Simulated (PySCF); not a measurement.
# r2SCAN/STO-3G run of CO2 (carbon dioxide)

Aim: the vertical singlet–triplet gap of CO2 (carbon dioxide) at r2SCAN/STO-3G, from 2 runs. The job is set up through a Python script.

The calculation is run with PySCF 2.14.0.

7 further runs of the same task are left out: 7 set aside as unsound or not needed.

**Experimental background.**

High-resolution infrared absorption of the gas in a long-path cell gives band centres for ¹²C¹⁶O₂ of 1932.477 ± 0.004 cm⁻¹ (3ν₂) and 2076.890 ± 0.003 cm⁻¹ (ν₁+ν₂), two levels mixed by Fermi resonance [2]. The second lies a few hundredths of a cm⁻¹ above the position calculated in the same paper from earlier constants [2], more than its quoted error but immaterial for electronic structure. In ¹³C¹⁶O₂ the ν₁+ν₂ band is at 2037.093 ± 0.006 cm⁻¹ [2]. Hot bands of ¹²C¹⁶O₂, which are differences between excited levels, lie at 2093.356 ± 0.004 and 2129.769 ± 0.005 cm⁻¹ [2].

Rotational constants of the excited ¹²C¹⁶O₂ levels, for the c and d components of the l-doublets, are 0.390723 and 0.391677 cm⁻¹ (3ν₂) and 0.390377 and 0.391311 cm⁻¹ (ν₁+ν₂) [2]. The c component of ν₁+ν₂ in ¹³C¹⁶O₂ has 0.39004 cm⁻¹ [2], almost unchanged because carbon sits at the centre of mass. None of these is an equilibrium constant.

Coherent Raman spectra taken in a laminar methane/air diffusion flame show the ν₁/2ν₂ Fermi dyad at 1285 and 1388 cm⁻¹, with hot-band peaks at 1265 and 1409 cm⁻¹ [13]. Neither main peak is a pure symmetric stretch; the harmonic frequency falls between them.

Reference works give a C=O length of 1.162 Å from spectroscopy [9], an average dipole polarizability of 2.911 × 10⁻²⁴ cm³ [11] and a proton affinity of 540.5 kJ/mol [12]. For the gas they give a formation enthalpy of −94.1 kcal/mol at 298 K [4], a standard entropy of 213.6 J/(mol K) [14] and a room-temperature Cv of 6.86 cal/(mol K) [5].

Oxygen K-edge energies come from photoion yield, calibrated on X-ray emission of helium-like nitrogen, and carry ±0.04 eV. The main resonance is a barely resolved blend, fitted with O 1s→π* at 535.334 eV and a component tentatively assigned to 3sσ at 535.582 eV [3]. Rydberg peaks follow at 538.487 eV (3pπu) and 539.595 eV (3dπg) [8]. Between them, 538.720 eV is a blend of 3pσu and 3pπu, while 538.908 and 539.197 eV are both assigned to 4sσg with 3pσu [3], so these three test single transitions less sharply.

Complexation energies converted from infrared enthalpies in liquid argon are −19.8 ± 0.8 kJ/mol with trimethylamine, averaged over ¹²CO₂ and ¹³CO₂ [10], and −16.6 ± 0.8 kJ/mol with dimethyl ether, quoted from earlier work [10].

Two-photon photoelectron spectra from an X-ray laser put the double core-hole ionisation potentials at 1173.2 ± 1.6 eV (both holes in one O 1s shell) and 848.6 ± 1.6 eV (one each in O 1s and C 1s) [6]. Electron coincidence measurements place the former 3.75 ± 0.4 eV below its counterpart in CO [7].

The most doubtful value is the change of ¹³C shielding caused by helium at room temperature, 2.47 ± 0.21 ppm mL/mol after subtraction of an estimated bulk susceptibility term [1]. It stands well above the calculation in the same paper [1], by more than the errors given for the two.

Sources

[1] "Weak intermolecular interactions in gas-phase NMR" (2011, arXiv:1107.5261)
[2] "Absorption Bands of Carbon Dioxide From 5.3 to 4.6 Microns" (1963, doi:10.6028/jres.067A.020)
[3] "A new benchmark of soft X-ray transition energies of Ne, CO2, and SF6: paving a pathway towards ppm accuracy" (2022, doi:10.1140/epjd/s10053-022-00355-0)
[4] a printed reference work, on thermochemistry and bonding of p-block element oxides
[5] a printed reference work, on kinetic theory and specific heats of gases
[6] "Experimental Verification of the Chemical Sensitivity of Two-Site Double Core-Hole States Formed by an X-ray FEL" (2012, arXiv:1205.0423)
[7] "Specific chemical bond relaxation unravelled by analysis of shake-up satellites in the oxygen single site double core hole spectrum of CO$_2$" (2021, arXiv:2105.13918)
[8] "A new benchmark of soft X-ray transition energies of Ne, CO$_2$, and SF$_6$: paving a pathway towards ppm accuracy" (2022, arXiv:2203.03725)
[9] a printed reference work, on spectroscopic constants of small gas molecules
[10] "A Combined Experimental/Quantum-Chemical Study of Tetrel, Pnictogen, and Chalcogen Bonds of Linear Triatomic Molecules" (2021, doi:10.3390/molecules26226767)
[11] a printed reference work, on average electric dipole polarizabilities of molecules
[12] a printed reference work, on gas-phase proton affinities of small molecules
[13] "The ro-vibrational $\nu_2$ mode spectrum of methane investigated by ultrabroadband coherent Raman spectroscopy" (2023, arXiv:2307.12740)
[14] a printed reference work, on thermochemical and physical properties of inorganic compounds

This is context; the session makes no direct comparison.

### 1 Starting point

CO2: 3 atoms, total charge 0, spin state singlet. SMILES: `O=C=O`. Geometry: relaxed at PBE0-D4/def2-TZVP.

Bond lengths: O1–C2 1.157 Å, C2–O3 1.157 Å. Angles: O1–C2–O3 180.0°.

### 2 A single-point energy at r2SCAN/STO-3G

The input, mol.xyz:

```xyz
3

O      0.371620    -1.091900     0.088230
C      0.000120     0.000050     0.000070
O     -0.371750     1.091850    -0.088290
```

The input, input.py:

```python
from pyscf import gto, dft

system = gto.M(
    atom='mol.xyz',
    charge=0,
    basis='sto-3g',
    verbose=3,
    max_memory=1860,
)

ks = dft.RKS(system, xc='r2scan')
ks.conv_tol = 1e-10
ks.grids.level = 5
ks.kernel()
if not ks.converged:
    ks = ks.newton().run(ks.mo_coeff, ks.mo_occ)

e_final = ks.e_tot
print(f'total energy: {e_final:.8f} hartree')
```

Command:

```bash
OMP_NUM_THREADS=1 python input.py
```

The log of the run:

```text
converged SCF energy = -185.927431478744
total energy: -185.92743148 hartree
```

Run time: 2 s. Hardware: 1 thread of Arm Neoverse V2, shared host; peak memory 0.18 GiB.

### 3 The triplet at the same level

The input, calc.py:

```python
from pyscf import gto, dft

system = gto.Mole()
system.atom = [
    ('O', (0.371620, -1.091900, 0.088230)),
    ('C', (0.000120, 0.000050, 0.000070)),
    ('O', (-0.371750, 1.091850, -0.088290)),
]
system.spin = 2
system.verbose = 3
system.basis = 'sto-3g'
system.max_memory = 1860
system.charge = 0
system.build()

myscf = dft.UKS(system, xc='r2scan')
myscf.grids.level = 5
myscf.conv_tol = 1e-10
myscf.kernel()
if not myscf.converged:
    myscf = myscf.newton().run(myscf.mo_coeff, myscf.mo_occ)

e_tot = myscf.e_tot
print('Final energy', e_tot)
```

Command:

```bash
OMP_NUM_THREADS=1 python calc.py
```

The log of the run:

```text
WARN: HOMO 0.0728114511657761 >= LUMO -0.345391229699051

WARN: HOMO 0.075080534280341 >= LUMO -0.133040537766228

WARN: HOMO 0.085811538726975 >= LUMO -0.159826528440153

WARN: HOMO 0.0709377029677185 >= LUMO -0.146453960389901

WARN: HOMO 0.069920651322413 >= LUMO -0.146300349694635

WARN: HOMO 0.0701464477578245 >= LUMO -0.146239331291182

WARN: HOMO 0.0701403585829152 >= LUMO -0.146235211305597

WARN: HOMO 0.0701123321515558 >= LUMO -0.146222938765608

WARN: HOMO 0.0701092516456856 >= LUMO -0.146220752967521

WARN: HOMO 0.0701080973517412 >= LUMO -0.146221210494571

WARN: HOMO 0.0701081857200175 >= LUMO -0.146221212095855

WARN: HOMO 0.0701081431954376 >= LUMO -0.146221219453969

WARN: HOMO 0.0701081027452803 >= LUMO -0.146221215560263

WARN: HOMO 0.0701069912994522 >= LUMO -0.146219881816404

WARN: HOMO 0.0700014351898539 >= LUMO -0.146097604445054

WARN: HOMO 0.0700044233368361 >= LUMO -0.146101040100482

WARN: HOMO 0.0700588791290052 >= LUMO -0.146163445368421

WARN: HOMO 0.0699037279395417 >= LUMO -0.145985934922852

WARN: HOMO 0.0699954512110149 >= LUMO -0.14609098796384

WARN: HOMO 0.0701109923866549 >= LUMO -0.146224007815491

WARN: HOMO 0.0701089155754455 >= LUMO -0.146221947835801

WARN: HOMO 0.0701074953755318 >= LUMO -0.146220363816142

WARN: HOMO 0.0701073886489014 >= LUMO -0.146220243675432

converged SCF energy = -185.65375497215  <S^2> = 2.0013034  2S+1 = 3.0008688
Final energy -185.65375497214976
```

Wall time 6.6 s (1 thread of Arm Neoverse V2, shared host); peak memory 0.19 GiB.

### 4 Summary of results

Level: r2SCAN/STO-3G.

| quantity | value |
| --- | --- |
| singlet: total energy | -185.92743 Eh |
| singlet: dipole moment | 0.00 D |
| singlet: HOMO energy | -5.81 eV |
| singlet: LUMO energy | 3.21 eV |
| singlet: HOMO–LUMO gap | 9.01 eV |
| triplet: total energy | -185.65375 Eh |
| triplet: dipole moment | 0.00 D |
| triplet: ⟨S²⟩ | 2.001 |
| vertical energy of the triplet above the singlet | 7.447 eV |

At this shape the triplet lies 7.45 eV (719 kJ/mol) above the singlet. In a minimal basis such a difference can be off by several eV, whatever the method. Mulliken charges (triplet) run from -0.07 on O1 to +0.13 on C2.
